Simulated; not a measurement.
**InP: a relaxation**

This session takes InP and sets out to relax the bulk, then relax bulk Cu.

Program: an electronic-structure code. Level of theory: DFT LDA, scalar-relativistic, plane waves, PAW. These are calculated values, not measurements.

1 further run of the same task is left out (set aside as unsound or not needed).

## (1) The starting structure

It takes space group F-43m (No. 216, cubic). Conventional cell: a = 5.904 Å, b = 5.904 Å, c = 5.904 Å, α = 90.00°, β = 90.00°, γ = 90.00°. In (site symmetry -43m) is surrounded by 4 P at 2.56 Å. P (site symmetry -43m) is surrounded by 4 In at 2.56 Å.

Structure file:

```
CELL_PARAMETERS angstrom
0.00000 2.95198 2.95198
2.95198 0.00000 2.95198
2.95198 2.95198 0.00000
ATOMIC_POSITIONS crystal
In 0.00000 0.00000 0.00000
P 0.75000 0.75000 0.75000
```

The structure comes from the Materials Project (structure only).

(A quick probe on a coarse mesh, which set the mesh and smearing, is not shown.)

## (3) Full relaxation

input.yaml reads:

```yaml
crystal:
  lattice:
    - [0.0, 2.95197639, 2.95197639]
    - [2.95197639, 0.0, 2.95197639]
    - [2.95197639, 2.95197639, 0.0]
  atoms:
    - { symbol: In, position: [0.0, 0.0, 0.0] }
    - { symbol: P, position: [0.75, 0.75, 0.75] }
basis:
  ecutwfc: 420
kpoints:
  mp_grid: { grid: [10, 10, 10] }
hamiltonian:
  xc: lda
scf:
  occupations: { method: gaussian, width: 0.02 }
output:
  forces: true
  stress: true
  eigenvalues: true
  write_density: true
  write_potential: true
  elf: true
  volumetric_format: npy
relax:
  adjacent_minimum: "off"
  f_tol: 0.005
  max_steps: 80
  cell: { stress_tol: 0.05 }
```

The run is started by

```console
$ dft run input.yaml --threads 4 --pin off --max-ram 8192MiB --backend cpu --events-out ev --progress --plain --runs-dir out
```

Further runs follow: probe: one point at the start (Cu); relaxing cell and atoms (Cu).

What does the calculation give? Wanted: bulk: relaxed cell; bulk: volume; bulk: formation energy.

The runs gave:

```
                                                                     quantity                                                                      value
                                            bulk: relaxed cell (conventional)  a = 5.828 Å, b = 5.828 Å, c = 5.828 Å, α = 90.00°, β = 90.00°, γ = 90.00°
                                                   bulk: space group (0.01 Å)                                                            F-43m (No. 216)
                                                                 bulk: volume                                                              24.74 Å³/atom
bulk: formation energy (elements from runs with the same settings, not shown)                                                              -0.22 eV/atom
```

**Reading.** The bulk's relaxed volume is 3.8 % smaller than at the start. Measured lattice constant a of InP: 5.86875 Å (291.15 K; a printed reference work, data compilation). This calculation gives 5.828 Å (-0.7 %). That is the cell relaxed with LDA, without thermal expansion or zero-point motion.

**Sources of the measured values.**

From a printed reference work, data compilation, for a bulk crystal of InP at 291.15 K: lattice constant a 5.86875 Å.

Wall times, where recorded: LDA single point, 0.28 s; LDA cell relaxation (2 runs), 4 to 24 s each. They ran on 4 threads of Arm Neoverse V2 or Intel Xeon Platinum 8259CL (Skylake/Cascade Lake). The times give a sense of scale, and aren't a controlled comparison. The hosts were shared, and the program was a development build.
